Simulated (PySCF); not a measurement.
# TiBr₄: electronic structure in real space, part 2 of 4

For TiBr₄, the scripts below measure its response to a uniform field, compute its lowest excited states, localise its valence orbitals, analyse its density (charges, bond critical points, surface potential) and see where an electron leaves and enters.

PySCF 2.14.0; Gaussian basis, gas phase. Earlier steps stand in the parts before.

**4. Excited states (PBE0/def2-svp)**

Contents of input.py:

```python
import numpy as np
from pyscf import gto, scf, dft, tdscf
from pyscf.scf import atom_ks, atom_hf
from scipy.linalg import block_diag

def solve(mol, dm0=None, hcore=None):
    mf = (dft.UKS if mol.spin else dft.RKS)(mol, xc='pbe0')
    mf.grids.level = 3
    mf = mf.density_fit(auxbasis='def2-universal-jkfit')
    mf.conv_tol, mf.max_cycle = 1e-8, 80
    if hcore is not None:
        mf.get_hcore = lambda *args: hcore
    mf.kernel(dm0)
    if not mf.converged:
        mf = mf.newton().run(mf.mo_coeff, mf.mo_occ, max_cycle=30)
    assert mf.converged, 'SCF not converged'
    return mf

mol = gto.M(atom='''
Br    -1.35261     1.87133    -0.39583
Ti    -0.00017     0.00004    -0.00004
Br    -1.35259    -1.87135     0.39585
Br     1.35266     0.39585     1.87128
Br     1.35265    -0.39586    -1.87128
''', basis='def2-svp', charge=0, spin=0, verbose=4)
mf = solve(mol)
td = mf.TDA()
td.nstates, td.singlet, td.conv_tol = 5, True, 1e-5
td.kernel()
td.analyze()
x, y = np.array([p[0] for p in td.xy]), np.array([p[1] + 0 * p[0] for p in td.xy])
f, mu = td.oscillator_strength(), td.transition_dipole()
nto = [td.get_nto(state=i + 1, verbose=4) for i in range(len(td.e))]
# spherically averaged free atoms, for the promolecule
atm = atom_ks.get_atm_nrks(mol, xc='pbe0')
pro = block_diag(*[(atm[a[0]][2] * atm[a[0]][3]) @ atm[a[0]][2].T for a in mol._atom])
np.savez('result.npz', e=td.e, f=f, ok=td.converged, w=[n[0] for n in nto], nto=[n[1] for n in nto], x=x, y=y, c=mf.mo_coeff, occ=mf.mo_occ, eps=mf.mo_energy, pro=pro, mu=mu)
```

Started as:

```console
$ OMP_NUM_THREADS=1 python input.py
```

Output:

```text
[ENV] PYSCF_TMPDIR <dir>
[ENV] PYSCF_MAX_MEMORY 1650
[INPUT] verbose = 4
[INPUT] num. atoms = 5
[INPUT] num. electrons = 162
[INPUT] charge = 0
[INPUT] spin (= nelec alpha-beta = 2S) = 0
[INPUT] symmetry False subgroup None
[INPUT] Mole.unit = angstrom
[INPUT] Symbol           X                Y                Z      unit          X                Y                Z       unit  Magmom
[INPUT]  1 Br    -1.352610000000   1.871330000000  -0.395830000000 AA   -2.556062453348   3.536301188682  -0.748010291887 Bohr   0.0
[INPUT]  2 Ti    -0.000170000000   0.000040000000  -0.000040000000 AA   -0.000321253441   0.000075589045  -0.000075589045 Bohr   0.0
[INPUT]  3 Br    -1.352590000000  -1.871350000000   0.395850000000 AA   -2.556024658825  -3.536338983205   0.748048086409 Bohr   0.0
[INPUT]  4 Br     1.352660000000   0.395850000000   1.871280000000 AA    2.556156939654   0.748048086409   3.536206702376 Bohr   0.0
[INPUT]  5 Br     1.352650000000  -0.395860000000  -1.871280000000 AA    2.556138042393  -0.748066983670  -3.536206702376 Bohr   0.0

nuclear repulsion = 1712.43120740483
number of shells = 59
number of NR pGTOs = 369
number of NR cGTOs = 159
basis = def2-svp
ecp = {}

******** <class 'pyscf.df.df_jk.DFRKS'> ********
method = DFRKS
initial guess = minao
damping factor = 0
level_shift factor = 0
DIIS = <class 'pyscf.scf.diis.CDIIS'>
diis_start_cycle = 1
diis_space = 8
diis_damp = 0
SCF conv_tol = 1e-08
SCF conv_tol_grad = None
SCF max_cycles = 80
direct_scf = False
XC library pyscf.dft.libxc version 7.0.0
    S. Lehtola, C. Steigemann, M. J.T. Oliveira, and M. A.L. Marques.,  SoftwareX 7, 1–5 (2018)
XC functionals = pbe0
    C. Adamo and V. Barone.,  J. Chem. Phys. 110, 6158 (1999)
    M. Ernzerhof and G. E. Scuseria.,  J. Chem. Phys. 110, 5029 (1999)
radial grids:
    Treutler-Ahlrichs [JCP 102, 346 (1995); DOI:10.1063/1.469408] (M4) radial grids

becke partition: Becke, JCP 88, 2547 (1988); DOI:10.1063/1.454033
pruning grids: <function nwchem_prune at 0x7630e426f600>
grids dens level: 3
symmetrized grids: False
atomic radii adjust function: <function treutler_atomic_radii_adjust at 0x7630e426fba0>
small_rho_cutoff = 0
Set gradient conv threshold to 0.0001
Initial guess from minao.
tot grids = 102600
******** <class 'pyscf.df.df.DF'> ********
auxbasis = def2-universal-jkfit
init E= -11139.6546132701
  HOMO = -0.349291805311749  LUMO = -0.151166490868208  gap/eV = 5.39126
cycle= 1 E= -11143.4353366255  delta_E= -3.78  |g|= 0.666  |ddm|= 2.92
  HOMO = -0.319561731041443  LUMO = -0.315237074435097  gap/eV = 0.11768
cycle= 2 E= -11132.2434561899  delta_E= 11.2  |g|= 7.21  |ddm|= 4.31
  HOMO = -0.31453735606765  LUMO = -0.217523596719241  gap/eV = 2.63988
cycle= 3 E= -11143.0802741567  delta_E= -10.8  |g|= 1.58  |ddm|= 3.04
  HOMO = -0.316433613154097  LUMO = -0.190647913833891  gap/eV = 3.42280
cycle= 4 E= -11143.4387142193  delta_E= -0.358  |g|= 0.841  |ddm|= 0.423
  HOMO = -0.318874835148008  LUMO = -0.142698175292063  gap/eV = 4.79401
cycle= 5 E= -11143.6026224987  delta_E= -0.164  |g|= 0.017  |ddm|= 0.582
  HOMO = -0.320182312647613  LUMO = -0.14406732332331  gap/eV = 4.79233
cycle= 6 E= -11143.6025879902  delta_E= 3.45e-05  |g|= 0.0217  |ddm|= 0.0331
  HOMO = -0.320489056207123  LUMO = -0.145516289406209  gap/eV = 4.76125
cycle= 7 E= -11143.6027152013  delta_E= -0.000127  |g|= 0.00171  |ddm|= 0.0185
  HOMO = -0.320448314357362  LUMO = -0.145481977167765  gap/eV = 4.76108
cycle= 8 E= -11143.6027156919  delta_E= -4.91e-07  |g|= 0.00125  |ddm|= 0.0033
  HOMO = -0.32046784509352  LUMO = -0.145327356150226  gap/eV = 4.76582
cycle= 9 E= -11143.6027160004  delta_E= -3.08e-07  |g|= 0.000683  |ddm|= 0.00173
  HOMO = -0.320476349071628  LUMO = -0.145371837346644  gap/eV = 4.76484
cycle= 10 E= -11143.6027161367  delta_E= -1.36e-07  |g|= 5.45e-05  |ddm|= 0.000608
  HOMO = -0.320472364458861  LUMO = -0.145365801750018  gap/eV = 4.76489
cycle= 11 E= -11143.6027161376  delta_E= -9.3e-10  |g|= 1.56e-05  |ddm|= 8.37e-05
  HOMO = -0.320473328523912  LUMO = -0.145371357835386  gap/eV = 4.76477
Extra cycle  E= -11143.6027161366  delta_E= 9.62e-10  |g|= 6.18e-05  |ddm|= 6.72e-05
converged SCF energy = -11143.6027161366

******** <class 'pyscf.tdscf.rks.TDA'> for <class 'pyscf.df.df_jk.DFRKS'> ********
nstates = 5 singlet
deg_eia_thresh = 1.000e-03
wfnsym = None
conv_tol = 1e-05
eigh lindep = 1e-12
eigh level_shift = 0
eigh max_cycle = 100

Excitation energies (eV)
[3.36941678 3.36959973 3.36966679 3.58093288 3.58100598]

** Singlet excitation energies and oscillator strengths **
Excited State   1:      3.36942 eV    367.97 nm  f=0.0000
      79 -> 83       -0.31903
      80 -> 82       -0.14082
      80 -> 83       -0.15405
      81 -> 82        0.59159
Excited State   2:      3.36960 eV    367.95 nm  f=0.0000
      79 -> 82       -0.40344
      79 -> 83       -0.12651
      80 -> 83        0.43347
      81 -> 83        0.34431
Excited State   3:      3.36967 eV    367.94 nm  f=0.0000
      79 -> 82       -0.42491
      79 -> 83        0.18885
      80 -> 82       -0.13787
      80 -> 83       -0.48705
      81 -> 83        0.15171
Excited State   4:      3.58093 eV    346.23 nm  f=0.0149
      76 -> 82       -0.10620
      79 -> 83        0.52631
      79 -> 84       -0.14292
      80 -> 82       -0.19513
      80 -> 83        0.15945
      80 -> 85       -0.14359
      81 -> 82        0.27794
Excited State   5:      3.58101 eV    346.23 nm  f=0.0150
      77 -> 83        0.10623
      79 -> 82        0.23372
      79 -> 83       -0.12350
      79 -> 86        0.15053
      80 -> 82       -0.54233
      81 -> 82       -0.19530
      81 -> 83        0.14646
      81 -> 85        0.14485

** Transition electric dipole moments (AU) **
state          X           Y           Z        Dip. S.      Osc.
  1        -0.0001     -0.0004      0.0001      0.0000      0.0000
  2         0.0000     -0.0001     -0.0002      0.0000      0.0000
  3         0.0001      0.0000     -0.0001      0.0000      0.0000
  4         0.0918     -0.3943      0.0804      0.1703      0.0149
  5         0.3896      0.0664     -0.1194      0.1705      0.0150

** Transition velocity dipole moments (imaginary part, AU) **
state          X           Y           Z        Dip. S.      Osc.
  1         0.0000      0.0000     -0.0000      0.0000      0.0000
  2        -0.0000      0.0000      0.0000      0.0000      0.0000
  3        -0.0000     -0.0000      0.0000      0.0000      0.0000
  4        -0.0024      0.0103     -0.0021      0.0001      0.0006
  5        -0.0102     -0.0017      0.0031      0.0001      0.0006

** Transition magnetic dipole moments (imaginary part, AU) **
state          X           Y           Z
  1         0.0344      0.0671      0.3436
  2        -0.2580     -0.2291      0.0705
  3         0.2372     -0.2591      0.0269
  4         0.0000     -0.0001     -0.0003
  5        -0.0000      0.0001      0.0001
State 1: 3.36942 eV  NTO largest component 0.7404535933349721
    occ-NTO: 0.973806 (MO #81)
    vir-NTO: 0.999679 (MO #82)
State 2: 3.3696 eV  NTO largest component 0.6542719814064266
    occ-NTO: -0.335749 (MO #79) + 0.718655 (MO #80) + 0.608135 (MO #81)
    vir-NTO: 0.985966 (MO #83)
State 3: 3.36967 eV  NTO largest component 0.6004508808505037
    occ-NTO: -0.490225 (MO #79) + 0.822209 (MO #80)
    vir-NTO: 0.980503 (MO #83)
State 4: 3.58093 eV  NTO largest component 0.6648283254192661
    occ-NTO: 0.956065 (MO #79)
    vir-NTO: 0.962379 (MO #83)
State 5: 3.58101 eV  NTO largest component 0.7980114227854752
    occ-NTO: -0.410338 (MO #79) + 0.838745 (MO #80) + 0.352515 (MO #81)
    vir-NTO: 0.984888 (MO #82)
Spherically averaged atomic KS for {'Br', 'Ti'}

******** <class 'pyscf.scf.atom_ks.AtomSphAverageRKS'> ********
method = AtomSphAverageRKS
initial guess = vsap
damping factor = 0
level_shift factor = 0
diis_start_cycle = 1
diis_space = 12
SCF conv_tol = 1e-09
SCF conv_tol_grad = None
SCF max_cycles = 50
direct_scf = True
direct_scf_tol = 1e-13
XC library pyscf.dft.libxc version 7.0.0
    S. Lehtola, C. Steigemann, M. J.T. Oliveira, and M. A.L. Marques.,  SoftwareX 7, 1–5 (2018)
XC functionals = pbe0
    C. Adamo and V. Barone.,  J. Chem. Phys. 110, 6158 (1999)
    M. Ernzerhof and G. E. Scuseria.,  J. Chem. Phys. 110, 5029 (1999)
radial grids:
    Treutler-Ahlrichs [JCP 102, 346 (1995); DOI:10.1063/1.469408] (M4) radial grids

becke partition: Becke, JCP 88, 2547 (1988); DOI:10.1063/1.454033
pruning grids: <function nwchem_prune at 0x7630e426f600>
grids dens level: 3
symmetrized grids: False
atomic radii adjust function: <function treutler_atomic_radii_adjust at 0x7630e426fba0>
User specified grid scheme (100, 434)
small_rho_cutoff = 0
Set gradient conv threshold to 3.16228e-05
tot grids = 22928
init E= -861.008806092624
cycle= 1 E= -861.01477238214  delta_E= -0.00597  |g|=    0  |ddm|= 0.188
cycle= 2 E= -861.016795976518  delta_E= -0.00202  |g|=    0  |ddm|= 0.218
cycle= 3 E= -861.019542017443  delta_E= -0.00275  |g|=    0  |ddm|= 0.124
cycle= 4 E= -861.019574270418  delta_E= -3.23e-05  |g|=    0  |ddm|= 0.0369
cycle= 5 E= -861.019621585962  delta_E= -4.73e-05  |g|=    0  |ddm|= 0.0178
cycle= 6 E= -861.019622002844  delta_E= -4.17e-07  |g|=    0  |ddm|= 0.00386
cycle= 7 E= -861.019622618624  delta_E= -6.16e-07  |g|=    0  |ddm|= 0.00196
cycle= 8 E= -861.019622623886  delta_E= -5.26e-09  |g|=    0  |ddm|= 0.00045
cycle= 9 E= -861.01962263168  delta_E= -7.79e-09  |g|=    0  |ddm|= 0.000224
cycle= 10 E= -861.019622631745  delta_E= -6.46e-11  |g|=    0  |ddm|= 4.97e-05
Extra cycle  E= -861.019622631783  delta_E= -3.87e-11  |g|=    0  |ddm|= 3.87e-05
Atomic HF for atom  Br  converged. SCF energy = -861.019622631783

******** <class 'pyscf.scf.atom_ks.AtomSphAverageRKS'> ********
method = AtomSphAverageRKS
initial guess = vsap
damping factor = 0
level_shift factor = 0
diis_start_cycle = 1
diis_space = 12
SCF conv_tol = 1e-09
SCF conv_tol_grad = None
SCF max_cycles = 50
direct_scf = True
direct_scf_tol = 1e-13
XC library pyscf.dft.libxc version 7.0.0
    S. Lehtola, C. Steigemann, M. J.T. Oliveira, and M. A.L. Marques.,  SoftwareX 7, 1–5 (2018)
XC functionals = pbe0
    C. Adamo and V. Barone.,  J. Chem. Phys. 110, 6158 (1999)
    M. Ernzerhof and G. E. Scuseria.,  J. Chem. Phys. 110, 5029 (1999)
radial grids:
    Treutler-Ahlrichs [JCP 102, 346 (1995); DOI:10.1063/1.469408] (M4) radial grids

becke partition: Becke, JCP 88, 2547 (1988); DOI:10.1063/1.454033
pruning grids: <function nwchem_prune at 0x7630e426f600>
grids dens level: 3
symmetrized grids: False
atomic radii adjust function: <function treutler_atomic_radii_adjust at 0x7630e426fba0>
User specified grid scheme (100, 434)
small_rho_cutoff = 0
Set gradient conv threshold to 3.16228e-05
tot grids = 23144
init E= 863.569383976137
cycle= 1 E= 863.563132788457  delta_E= -0.00625  |g|=    0  |ddm|= 0.996
cycle= 2 E= 863.562250827046  delta_E= -0.000882  |g|=    0  |ddm|= 0.151
cycle= 3 E= 863.561810198794  delta_E= -0.000441  |g|=    0  |ddm|= 0.115
cycle= 4 E= 863.561772374694  delta_E= -3.78e-05  |g|=    0  |ddm|= 0.0435
cycle= 5 E= 863.561752845653  delta_E= -1.95e-05  |g|=    0  |ddm|= 0.0226
cycle= 6 E= 863.561751362161  delta_E= -1.48e-06  |g|=    0  |ddm|= 0.00888
cycle= 7 E= 863.561750598846  delta_E= -7.63e-07  |g|=    0  |ddm|= 0.00446
cycle= 8 E= 863.561750540797  delta_E= -5.8e-08  |g|=    0  |ddm|= 0.00176
cycle= 9 E= 863.561750510953  delta_E= -2.98e-08  |g|=    0  |ddm|= 0.000881
cycle= 10 E= 863.561750508683  delta_E= -2.27e-09  |g|=    0  |ddm|= 0.000349
cycle= 11 E= 863.561750507514  delta_E= -1.17e-09  |g|=    0  |ddm|= 0.000174
cycle= 12 E= 863.561750507391  delta_E= -1.23e-10  |g|=    0  |ddm|= 2.88e-05
Extra cycle  E= 863.561750507381  delta_E= -1.02e-11  |g|=    0  |ddm|= 2.27e-05
Atomic HF for atom  Ti  converged. SCF energy = 863.561750507381
```

It took 4.4 min on 1 thread of AMD EPYC 7R43 (Zen 3), shared host; peak memory 0.85 GiB.

**5. Analysis of result.npz**

TDA singlet states:

| state | energy (eV) | f | leading pair's weight |
| --- | --- | --- | --- |
| S1 | 3.37 | 0.000 | 0.74 |
| S2 | 3.37 | 0.000 | 0.65 |
| S3 | 3.37 | 0.000 | 0.60 |
| S4 | 3.58 | 0.015 | 0.67 |
| S5 | 3.58 | 0.015 | 0.80 |

**6. Localised orbitals (PBE0/def2-tzvp)**

Contents of input.py:

```python
import numpy as np
from pyscf import gto, scf, dft, lo
from pyscf.data.elements import chemcore

def solve(mol, dm0=None, hcore=None):
    mf = (dft.UKS if mol.spin else dft.RKS)(mol, xc='pbe0')
    mf.grids.level = 3
    mf = mf.density_fit(auxbasis='def2-universal-jkfit')
    mf.conv_tol, mf.max_cycle = 1e-8, 80
    if hcore is not None:
        mf.get_hcore = lambda *args: hcore
    mf.kernel(dm0)
    if not mf.converged:
        mf = mf.newton().run(mf.mo_coeff, mf.mo_occ, max_cycle=30)
    assert mf.converged, 'SCF not converged'
    return mf

mol = gto.M(atom='''
Br    -1.35261     1.87133    -0.39583
Ti    -0.00017     0.00004    -0.00004
Br    -1.35259    -1.87135     0.39585
Br     1.35266     0.39585     1.87128
Br     1.35265    -0.39586    -1.87128
''', basis='def2-tzvp', charge=0, spin=0, verbose=4)
mf = solve(mol)
occ_all = mf.mo_coeff[:, mf.mo_occ > 0]
occ = occ_all[:, chemcore(mol):]
loc = lo.ibo.ibo(mol, occ, iaos=lo.iao.iao(mol, occ_all))
fock, s = mf.get_fock(), mf.get_ovlp()
ortho = lo.orth_ao(mol, 'meta_lowdin')
ortho = lo.vec_lowdin(lo.iao.iao(mol, occ_all), s)
labels = lo.iao.reference_mol(mol).ao_labels(fmt=None)
vir = lo.vvo.livvo(mol, occ_all, mf.mo_coeff[:, mf.mo_occ == 0])
both = np.hstack([loc, vir])
p = (ortho.T @ s @ both) ** 2
pop = np.array([p[[l[0] == a for l in labels]].sum(0) for a in range(mol.natm)])
spd = np.array([[p[[l[0] == a and l[2][-1] == k for l in labels]].sum(0) for k in 'spd'] for a in range(mol.natm)])
eps = np.einsum('pi,pq,qi->i', both, fock, both)
for i in np.argsort(eps):
    top = np.argsort(-pop[:, i])[:3]
    print('%3d %s %9.4f Eh ' % (i + 1, 'occ' if i < loc.shape[1] else 'vir', eps[i]), '  '.join('%s%d %.3f' % (mol.atom_symbol(a), a + 1, pop[a, i]) for a in top))
np.savez('result.npz', c=both, nocc=loc.shape[1], pop=pop, spd=spd, eps=eps, e=mf.e_tot)
```

Started as:

```console
$ OMP_NUM_THREADS=1 python input.py
```

Output:

```text
[ENV] PYSCF_TMPDIR <dir>
[ENV] PYSCF_MAX_MEMORY 1650
[INPUT] verbose = 4
[INPUT] num. atoms = 5
[INPUT] num. electrons = 162
[INPUT] charge = 0
[INPUT] spin (= nelec alpha-beta = 2S) = 0
[INPUT] symmetry False subgroup None
[INPUT] Mole.unit = angstrom
[INPUT] Symbol           X                Y                Z      unit          X                Y                Z       unit  Magmom
[INPUT]  1 Br    -1.352610000000   1.871330000000  -0.395830000000 AA   -2.556062453348   3.536301188682  -0.748010291887 Bohr   0.0
[INPUT]  2 Ti    -0.000170000000   0.000040000000  -0.000040000000 AA   -0.000321253441   0.000075589045  -0.000075589045 Bohr   0.0
[INPUT]  3 Br    -1.352590000000  -1.871350000000   0.395850000000 AA   -2.556024658825  -3.536338983205   0.748048086409 Bohr   0.0
[INPUT]  4 Br     1.352660000000   0.395850000000   1.871280000000 AA    2.556156939654   0.748048086409   3.536206702376 Bohr   0.0
[INPUT]  5 Br     1.352650000000  -0.395860000000  -1.871280000000 AA    2.556138042393  -0.748066983670  -3.536206702376 Bohr   0.0

nuclear repulsion = 1712.43120740483
number of shells = 79
number of NR pGTOs = 504
number of NR cGTOs = 237
basis = def2-tzvp
ecp = {}

******** <class 'pyscf.df.df_jk.DFRKS'> ********
method = DFRKS
initial guess = minao
damping factor = 0
level_shift factor = 0
DIIS = <class 'pyscf.scf.diis.CDIIS'>
diis_start_cycle = 1
diis_space = 8
diis_damp = 0
SCF conv_tol = 1e-08
SCF conv_tol_grad = None
SCF max_cycles = 80
direct_scf = False
XC library pyscf.dft.libxc version 7.0.0
    S. Lehtola, C. Steigemann, M. J.T. Oliveira, and M. A.L. Marques.,  SoftwareX 7, 1–5 (2018)
XC functionals = pbe0
    C. Adamo and V. Barone.,  J. Chem. Phys. 110, 6158 (1999)
    M. Ernzerhof and G. E. Scuseria.,  J. Chem. Phys. 110, 5029 (1999)
radial grids:
    Treutler-Ahlrichs [JCP 102, 346 (1995); DOI:10.1063/1.469408] (M4) radial grids

becke partition: Becke, JCP 88, 2547 (1988); DOI:10.1063/1.454033
pruning grids: <function nwchem_prune at 0x711333d9f600>
grids dens level: 3
symmetrized grids: False
atomic radii adjust function: <function treutler_atomic_radii_adjust at 0x711333d9fba0>
small_rho_cutoff = 0
Set gradient conv threshold to 0.0001
[... 1 set-up line as earlier in the session ...]
tot grids = 102600
******** <class 'pyscf.df.df.DF'> ********
auxbasis = def2-universal-jkfit
init E= -11141.0790879029
  HOMO = -0.341922875456989  LUMO = -0.1455095559209  gap/eV = 5.34468
cycle= 1 E= -11144.8124908344  delta_E= -3.73  |g|= 0.865  |ddm|= 2.69
  HOMO = -0.326036343210829  LUMO = -0.316108107089503  gap/eV = 0.27016
cycle= 2 E= -11134.2409374981  delta_E= 10.6  |g|= 8.51  |ddm|= 3.06
  HOMO = -0.320118836730629  LUMO = -0.2055230736291  gap/eV = 3.11831
cycle= 3 E= -11144.6918388519  delta_E= -10.5  |g|= 1.24  |ddm|= 2.26
  HOMO = -0.318993632439174  LUMO = -0.146984565915316  gap/eV = 4.68061
cycle= 4 E= -11144.9625167838  delta_E= -0.271  |g|= 0.127  |ddm|= 0.501
  HOMO = -0.323441981537818  LUMO = -0.150559398489409  gap/eV = 4.70437
cycle= 5 E= -11144.9619621196  delta_E= 0.000555  |g|= 0.115  |ddm|= 0.0753
  HOMO = -0.322746477421107  LUMO = -0.141957364745729  gap/eV = 4.91952
cycle= 6 E= -11144.9649813009  delta_E= -0.00302  |g|= 0.0174  |ddm|= 0.07
  HOMO = -0.322546926429006  LUMO = -0.14287371685348  gap/eV = 4.88916
cycle= 7 E= -11144.9650396777  delta_E= -5.84e-05  |g|= 0.00151  |ddm|= 0.00844
  HOMO = -0.322660416544678  LUMO = -0.14293775560737  gap/eV = 4.89050
cycle= 8 E= -11144.9650403471  delta_E= -6.69e-07  |g|= 0.000768  |ddm|= 0.00155
  HOMO = -0.322641675879088  LUMO = -0.142918539377377  gap/eV = 4.89052
cycle= 9 E= -11144.9650405043  delta_E= -1.57e-07  |g|= 0.000163  |ddm|= 0.000675
  HOMO = -0.322631963030387  LUMO = -0.142920961031196  gap/eV = 4.89019
cycle= 10 E= -11144.9650405106  delta_E= -6.35e-09  |g|= 0.000109  |ddm|= 0.000244
  HOMO = -0.32264114947032  LUMO = -0.142917969213095  gap/eV = 4.89052
cycle= 11 E= -11144.9650405139  delta_E= -3.28e-09  |g|= 3.37e-06  |ddm|= 0.000113
  HOMO = -0.322640717064484  LUMO = -0.142917522708315  gap/eV = 4.89052
Extra cycle  E= -11144.9650405139  delta_E= -1.09e-11  |g|= 5.88e-06  |ddm|= 1.1e-05
converged SCF energy = -11144.9650405139
 Iterative localization: IB/P4/2x2, 11 iter; Final gradient 1.70e-09
 Iterative localization: IB/P4/2x2, 16 iter; Final gradient 8.50e-09
  1 occ   -2.6908 Eh  Br1 1.000  Ti2 0.000  Br3 0.000
  2 occ   -2.6908 Eh  Br3 1.000  Ti2 0.000  Br1 0.000
  3 occ   -2.6908 Eh  Br5 1.000  Ti2 0.000  Br1 0.000
  4 occ   -2.6908 Eh  Br4 1.000  Ti2 0.000  Br3 0.000
  7 occ   -2.6902 Eh  Br1 1.000  Ti2 0.000  Br5 0.000
  6 occ   -2.6902 Eh  Br3 1.000  Br4 0.000  Ti2 0.000
  5 occ   -2.6902 Eh  Br1 1.000  Br4 0.000  Ti2 0.000
  8 occ   -2.6902 Eh  Br5 1.000  Ti2 0.000  Br3 0.000
 10 occ   -2.6902 Eh  Br3 1.000  Br1 0.000  Ti2 0.000
 12 occ   -2.6902 Eh  Br4 1.000  Br1 0.000  Ti2 0.000
 11 occ   -2.6901 Eh  Br5 1.000  Br4 0.000  Ti2 0.000
  9 occ   -2.6901 Eh  Br4 1.000  Br5 0.000  Ti2 0.000
 13 occ   -2.6891 Eh  Br1 1.000  Ti2 0.000  Br3 0.000
 15 occ   -2.6891 Eh  Br1 1.000  Ti2 0.000  Br4 0.000
 16 occ   -2.6891 Eh  Br3 1.000  Ti2 0.000  Br1 0.000
 14 occ   -2.6891 Eh  Br3 1.000  Ti2 0.000  Br5 0.000
 17 occ   -2.6891 Eh  Br5 1.000  Ti2 0.000  Br3 0.000
 19 occ   -2.6891 Eh  Br5 1.000  Ti2 0.000  Br1 0.000
 18 occ   -2.6891 Eh  Br4 1.000  Ti2 0.000  Br5 0.000
 20 occ   -2.6891 Eh  Br4 1.000  Ti2 0.000  Br1 0.000
 21 occ   -2.4837 Eh  Ti2 1.000  Br1 0.000  Br3 0.000
 24 occ   -1.6058 Eh  Ti2 1.000  Br4 0.000  Br5 0.000
 22 occ   -1.6058 Eh  Ti2 1.000  Br3 0.000  Br5 0.000
 23 occ   -1.6058 Eh  Ti2 1.000  Br1 0.000  Br5 0.000
 26 occ   -0.7034 Eh  Br1 0.991  Ti2 0.008  Br3 0.000
 25 occ   -0.7034 Eh  Br3 0.991  Ti2 0.008  Br1 0.000
 27 occ   -0.7034 Eh  Br5 0.991  Ti2 0.008  Br4 0.000
 28 occ   -0.7034 Eh  Br4 0.991  Ti2 0.008  Br5 0.000
 30 occ   -0.5078 Eh  Br1 0.798  Ti2 0.200  Br3 0.001
 29 occ   -0.5078 Eh  Br3 0.798  Ti2 0.200  Br1 0.001
 31 occ   -0.5077 Eh  Br5 0.798  Ti2 0.200  Br1 0.001
 32 occ   -0.5077 Eh  Br4 0.798  Ti2 0.200  Br1 0.001
 35 occ   -0.3483 Eh  Br1 0.919  Ti2 0.077  Br5 0.002
 36 occ   -0.3483 Eh  Br1 0.919  Ti2 0.077  Br3 0.003
 34 occ   -0.3483 Eh  Br3 0.919  Ti2 0.077  Br4 0.003
 38 occ   -0.3483 Eh  Br3 0.919  Ti2 0.077  Br1 0.003
 33 occ   -0.3482 Eh  Br5 0.919  Ti2 0.077  Br4 0.003
 37 occ   -0.3482 Eh  Br5 0.919  Ti2 0.077  Br1 0.003
 40 occ   -0.3482 Eh  Br4 0.919  Ti2 0.077  Br1 0.002
 39 occ   -0.3482 Eh  Br4 0.919  Ti2 0.077  Br5 0.003
 44 vir   -0.1352 Eh  Ti2 0.807  Br1 0.048  Br4 0.048
 41 vir   -0.1352 Eh  Ti2 0.807  Br1 0.048  Br3 0.048
 42 vir   -0.1077 Eh  Ti2 0.713  Br4 0.148  Br1 0.070
 45 vir   -0.1077 Eh  Ti2 0.713  Br5 0.148  Br1 0.070
 43 vir   -0.1077 Eh  Ti2 0.713  Br3 0.148  Br1 0.070
 46 vir    0.0516 Eh  Ti2 0.792  Br1 0.058  Br4 0.050
```

It took 45 s on 1 thread of AMD EPYC 7R43 (Zen 3), shared host; peak memory 1.1 GiB.

[end of part 2 of 4]
